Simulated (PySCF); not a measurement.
**One shape, several levels: LiI (SMILES [Li][I])**

Wanted: a comparison of 6 runs (M06-2X/STO-3G, UPBE0/STO-3G, MP2/STO-3G, NEVPT2(2,2)/STO-3G, CCSD(T)/STO-3G, FCI/STO-3G) of LiI. The job is set up through a Python script.

The results are computed with PySCF 2.14.0.

13 further runs of the same task are left out: 1 that didn't finish, 12 set aside as unsound or not needed.

**What is known from experiment.**

Lithium iodide, free LiI molecule

The values below are compiled reference values for the diatomic molecule in the gas phase, not for the rock-salt solid. In the $X\,^1\Sigma^+$ ground state the equilibrium bond length from molecular spectroscopy is $2.392$ Å [2], given elsewhere as $2.39$ Å [3]. The rotational constant $B_e$ is $0.4432\ \mathrm{cm^{-1}}$ [2], which matches this bond length for $^{7}\mathrm{Li}^{127}\mathrm{I}$.

The harmonic wavenumber $\omega_e$ is $498.2\ \mathrm{cm^{-1}}$ [2], and the stretching wavenumber of $498\ \mathrm{cm^{-1}}$ tabulated elsewhere [1] is the same harmonic constant, not the observed fundamental. A calculated harmonic value compares directly with $\omega_e$; anharmonicity puts the observed fundamental lower, by roughly $7\ \mathrm{cm^{-1}}$.

For the electric dipole moment, the tabulated values are $7.39$ D [3], $7.428$ D [4] and $7.43$ D [5], a spread of about $0.04$ D. The lowest appears to be the dipole moment at the equilibrium bond length, whereas the other two correspond to the vibrational ground state, so the difference is largely one of definition.

The bond dissociation energy is $347\ \mathrm{kJ\,mol^{-1}}$ [6]. Spin-orbit coupling matters here, because it lowers the ground level of the free iodine atom much more than it lowers the closed-shell molecule. A calculation that omits it therefore overestimates the dissociation energy, by roughly $30\ \mathrm{kJ\,mol^{-1}}$. Zero-point vibration makes the dissociation energy at absolute zero smaller than the static well depth by a further $3\ \mathrm{kJ\,mol^{-1}}$ or so.

The nuclear quadrupole coupling constant $eqQ$ of $^{127}\mathrm{I}$ is tabulated as $-198.2$ MHz [8], and its magnitude as $198.15$ MHz [7]. Both are old values, and later measurements give a slightly smaller magnitude, by roughly 2 %, so these values should not be used to judge a calculated electric field gradient more closely than that.

Sources

[1] a printed reference work, on vibrational frequencies versus valence and coordination number
[2] a printed reference work, on spectroscopic constants of diatomic molecules
[3] a printed reference work, on thermodynamic properties and molecular dipole moments tables
[4] a printed reference work, on electric dipole moments of small molecules
[5] a printed reference work, on bond lengths and dipole moments of small molecules
[6] a printed reference work, on melting points, boiling points and bond dissociation energies
[7] a printed reference work, on nuclear quadrupole coupling in diatomic halides
[8] a printed reference work, on nuclear quadrupole coupling constants in molecules

This is context; the session makes no direct comparison.

## Step 1: The system as given

The species is LiI (2 atoms), meant as a singlet with charge 0. As SMILES, `[Li][I]`. The Li1–I2 distance was set to 5.262 Å, away from the relaxed value.

## Step 2: A single-point energy at M06-2X/STO-3G (run 1)

File job.py:

```python
from pyscf import gto, dft

molecule = gto.M(
    atom='''
Li   0.000000   0.000000  -2.870276
I    0.000000   0.000000   2.391924
''',
    basis='sto-3g',
    verbose=4,
    charge=0,
    max_memory=1860,
)

mf = dft.RKS(molecule, xc='m06-2x')
mf.grids.level = 5
mf.conv_tol = 1e-10
mf.kernel()
if not mf.converged:
    mf = mf.newton().run(mf.mo_coeff, mf.mo_occ)

etot = mf.e_tot
print('Final energy', etot)
```

Launch:

```bash
$ OMP_NUM_THREADS=1 python job.py
```

Standard output:

```text
PySCF version 2.14.0

[INPUT] num. atoms = 2
[INPUT] num. electrons = 56
[INPUT] charge = 0
[INPUT] spin (= nelec alpha-beta = 2S) = 0
[INPUT] symmetry False subgroup None
[INPUT] Mole.unit = angstrom
[INPUT] Symbol           X                Y                Z      unit          X                Y                Z       unit  Magmom
[INPUT]  1 Li     0.000000000000   0.000000000000  -2.870276000000 AA    0.000000000000   0.000000000000  -5.424035541912 Bohr   0.0
[INPUT]  2 I      0.000000000000   0.000000000000   2.391924000000 AA    0.000000000000   0.000000000000   4.520081270774 Bohr   0.0

nuclear repulsion = 15.9893536042492
number of shells = 14
number of NR pGTOs = 96
number of NR cGTOs = 32
basis = sto-3g
ecp = {}

[... 37 lines left out ...]
WARN: HOMO -0.0350812174343485 == LUMO -0.0350812174343352
[... 5 lines left out ...]
WARN: HOMO -0.0374106157775632 == LUMO -0.0373764862233254
[... 3 lines left out ...]
WARN: HOMO -0.0366616985186909 == LUMO -0.03616696169971
[... 3 lines left out ...]
WARN: HOMO -0.0361169825793045 == LUMO -0.036042948754911
[... 5 lines left out ...]
WARN: HOMO -0.0416090731171355 == LUMO -0.0415711080962838
[... 25 lines left out ...]
SCF not converged.
SCF energy = -6860.30638834837
[... 23 lines left out ...]
becke partition: Becke, JCP 88, 2547 (1988); DOI:10.1063/1.454033
pruning grids: <function nwchem_prune>
grids dens level: 5
symmetrized grids: False
atomic radii adjust function: <function treutler_atomic_radii_adjust>
small_rho_cutoff = 0
******** <class 'pyscf.dft.rks.RKS'> Newton solver flags ********
SCF tol = 1e-10
conv_tol_grad = None
max. SCF cycles = 50
direct_scf = True
direct_scf_tol = 1e-13
max_cycle_inner = 12
max_stepsize = 0.05
ah_start_tol = 1e+09
ah_level_shift = 0
ah_conv_tol = 1e-12
ah_lindep = 1e-14
ah_start_cycle = 1
ah_max_cycle = 40
ah_grad_trust_region = 2.5
kf_interval = 4
kf_trust_region = 5
canonicalization = True
Set conv_tol_grad to 1e-05
  HOMO = -0.0644038660906414  LUMO = -0.0568319009233843  gap/eV = 0.20604
Initial guess E= -6860.30638834837  |g|= 0.0680695
macro= 0  E= -6860.35886458357  delta_E= -0.0524762  |g|= 0.0498579  4 KF 20 JK
macro= 1  E= -6860.38014555415  delta_E= -0.021281  |g|= 0.124232  2 KF 6 JK
macro= 2  E= -6860.38404229094  delta_E= -0.00389674  |g|= 0.00993628  3 KF 9 JK
macro= 3  E= -6860.38406991224  delta_E= -2.76213e-05  |g|= 0.000425271  3 KF 9 JK
macro= 4  E= -6860.38406991669  delta_E= -4.45107e-09  |g|= 4.79182e-06  2 KF 7 JK
macro= 5  E= -6860.38406991669  delta_E= 0  |g|= 8.43876e-07  1 KF 2 JK
Canonicalize SCF orbitals
macro X = 6  E=-6860.38406991669  |g|= 8.43876e-07  total 16 KF 60 JK
converged SCF energy = -6860.38406991669
Final energy -6860.384069916692
```

It took 21 s on 1 thread of Arm Neoverse V1, shared host; peak memory 0.27 GiB.

## Step 3: A single-point energy at UPBE0/STO-3G (run 2)

File input.py:

```python
from pyscf import gto, dft

mol = gto.M(
    atom='''
Li   0.000000   0.000000  -2.870276
I    0.000000   0.000000   2.391924
''',
    charge=0,
    basis='sto-3g',
    max_memory=1860,
    verbose=3,
)

mf = dft.UKS(mol)
mf.xc = 'pbe0'
mf.conv_tol = 1e-10
mf.grids.level = 5
mf.kernel()
if not mf.converged:
    mf = mf.newton().run(mf.mo_coeff, mf.mo_occ)
for _ in range(3):
    mo, _, stable, _ = mf.stability(return_status=True)
    if stable:
        break
    mf.kernel(mf.make_rdm1(mo, mf.mo_occ))

etot = mf.e_tot
print('E(%s) = %.9f' % ('PBE0', etot))
```

Launch:

```bash
$ OMP_NUM_THREADS=1 python input.py
```

Standard output:

```text
WARN: HOMO -0.0139221468111642 >= LUMO -0.0139221468053282

WARN: HOMO -0.020126649143628 >= LUMO -0.0197033521099686

WARN: HOMO -0.0198554580746123 >= LUMO -0.0197476637260036

WARN: HOMO -0.0198509900781947 >= LUMO -0.0194730040356923

WARN: HOMO -0.0333273057371361 >= LUMO -0.0332793736286678

WARN: HOMO -0.0285794691107637 >= LUMO -0.0277279472004176

SCF not converged.
SCF energy = -6859.84843059933 after 50 cycles  <S^2> = 1.5014684e-07  2S+1 = 1.0000003
converged SCF energy = -6859.84843063038  <S^2> = 1.1534596e-10  2S+1 = 1
<class 'pyscf.soscf.newton_ah.SecondOrderUKS'> wavefunction has an internal instability

WARN: Newton solver expects mo_coeff with mo_occ as initial guess but mo_occ is not found in the arguments.
      The given argument is treated as density matrix.

converged SCF energy = -6859.87241352334  <S^2> = 0.85595309  2S+1 = 2.1032861
<class 'pyscf.soscf.newton_ah.SecondOrderUKS'> wavefunction is stable in the internal stability analysis
E(PBE0) = -6859.872413523
```

Run time: 32 s. Hardware: 1 thread of Arm Neoverse V1, shared host; peak memory 0.32 GiB.

Runs 3 to 5 aren't shown in full; the table further down has their settings and results.

## Step 4: The energy at FCI/STO-3G (run 6)

File job.py:

```python
from pyscf import gto, mcscf
from pyscf import fci

mol = gto.M(
    atom=[
    ('Li', (0.000000, 0.000000, -2.870276)),
    ('I', (0.000000, 0.000000, 2.391924)),
],
    charge=0,
    max_memory=1860,
    verbose=3,
    basis='sto-3g',
)

mf = mol.RHF()
mf.conv_tol = 1e-10
mf.kernel()
if not mf.converged:
    mf = mf.newton().run(mf.mo_coeff, mf.mo_occ)

cas = mcscf.CASCI(mf, mf.mo_coeff.shape[-1] - 18, (mol.nelec[0] - 18, mol.nelec[1] - 18))  # full CI above the frozen core
cas.fcisolver = fci.direct_spin0.FCI(mol)  # even spin states alone
cas.kernel()
print('<S^2> = %.4f' % cas.fcisolver.spin_square(cas.ci, cas.ncas, cas.nelecas)[0])
e_final = cas.e_tot
print('E = %.10f Eh' % e_final)
```

Launch:

```bash
$ OMP_NUM_THREADS=1 python job.py
```

Standard output:

```text
SCF not converged.
SCF energy = -6857.90247603936
converged SCF energy = -6857.90252674498
CASCI E = -6857.99324325153  E(CI) = -122.957288030917  S^2 = 0.0000000
<S^2> = 0.0000
E = -6857.9932432515 Eh
```

Run time: 23 s. Hardware: 1 thread of Arm Neoverse V1, shared host; peak memory 0.34 GiB.

## Step 5: The series

| run | level | follow instability | integration grid | energy (Eh) | dipole moment (D) of the reference | HOMO energy (eV) | LUMO energy (eV) | wall time |
| --- | --- | --- | --- | --- | --- | --- | --- | --- |
| 1 | M06-2X/STO-3G | – | 5 | -6860.384070 | 8.82 | -3.72 | -1.84 | 21 s |
| 2 | UPBE0/STO-3G | yes | 5 | -6859.872414 | 3.18 | -3.48 | -2.25 | 32 s |
| 3 | MP2/STO-3G | – | – | -6857.950873 | 10.62 | -3.74 | -0.48 | 1.1 s |
| 4 | NEVPT2(2,2)/STO-3G | – | – | -6857.993128 | 10.62 | -3.74 | -0.48 | 1.3 s |
| 5 | CCSD(T)/STO-3G | – | – | -6857.993613 | 10.62 | -3.74 | -0.48 | 1.3 s |
| 6 | FCI/STO-3G | – | – | -6857.993243 | 10.62 | -3.74 | -0.48 | 23 s |

## Step 6: Summary of results

```
                                           quantity           value
                                run 6: total energy  -6857.99324 Eh
        run 6: dipole moment (Hartree–Fock density)         10.62 D
         run 6: HOMO energy (Hartree–Fock orbitals)        -3.74 eV
         run 6: LUMO energy (Hartree–Fock orbitals)        -0.48 eV
       run 6: HOMO–LUMO gap (Hartree–Fock orbitals)         3.27 eV
run 6: correlation energy (18 core orbitals frozen)       -90.7 mEh
```

In words: Against full CI in this basis: MP2 +42.4 mEh; CCSD(T) -0.4 mEh. Totals of different functionals can't be ranked against each other. In run 5 the T1 diagnostic is large, so a single reference may not serve. In runs 1, 2, 3, 4, 5, 6 the basis is minimal, so the values are rough. In runs 1, 2, 3, 4, 5, 6 relativity is left out where basis or elements ask for it. Spin contamination of the reference: run 2 ⟨S²⟩ = 0.86. Where it is this large, the reference is a mixture of spin states, and values that rest on it are in doubt. All runs together took 80 s, the longest 32 s.
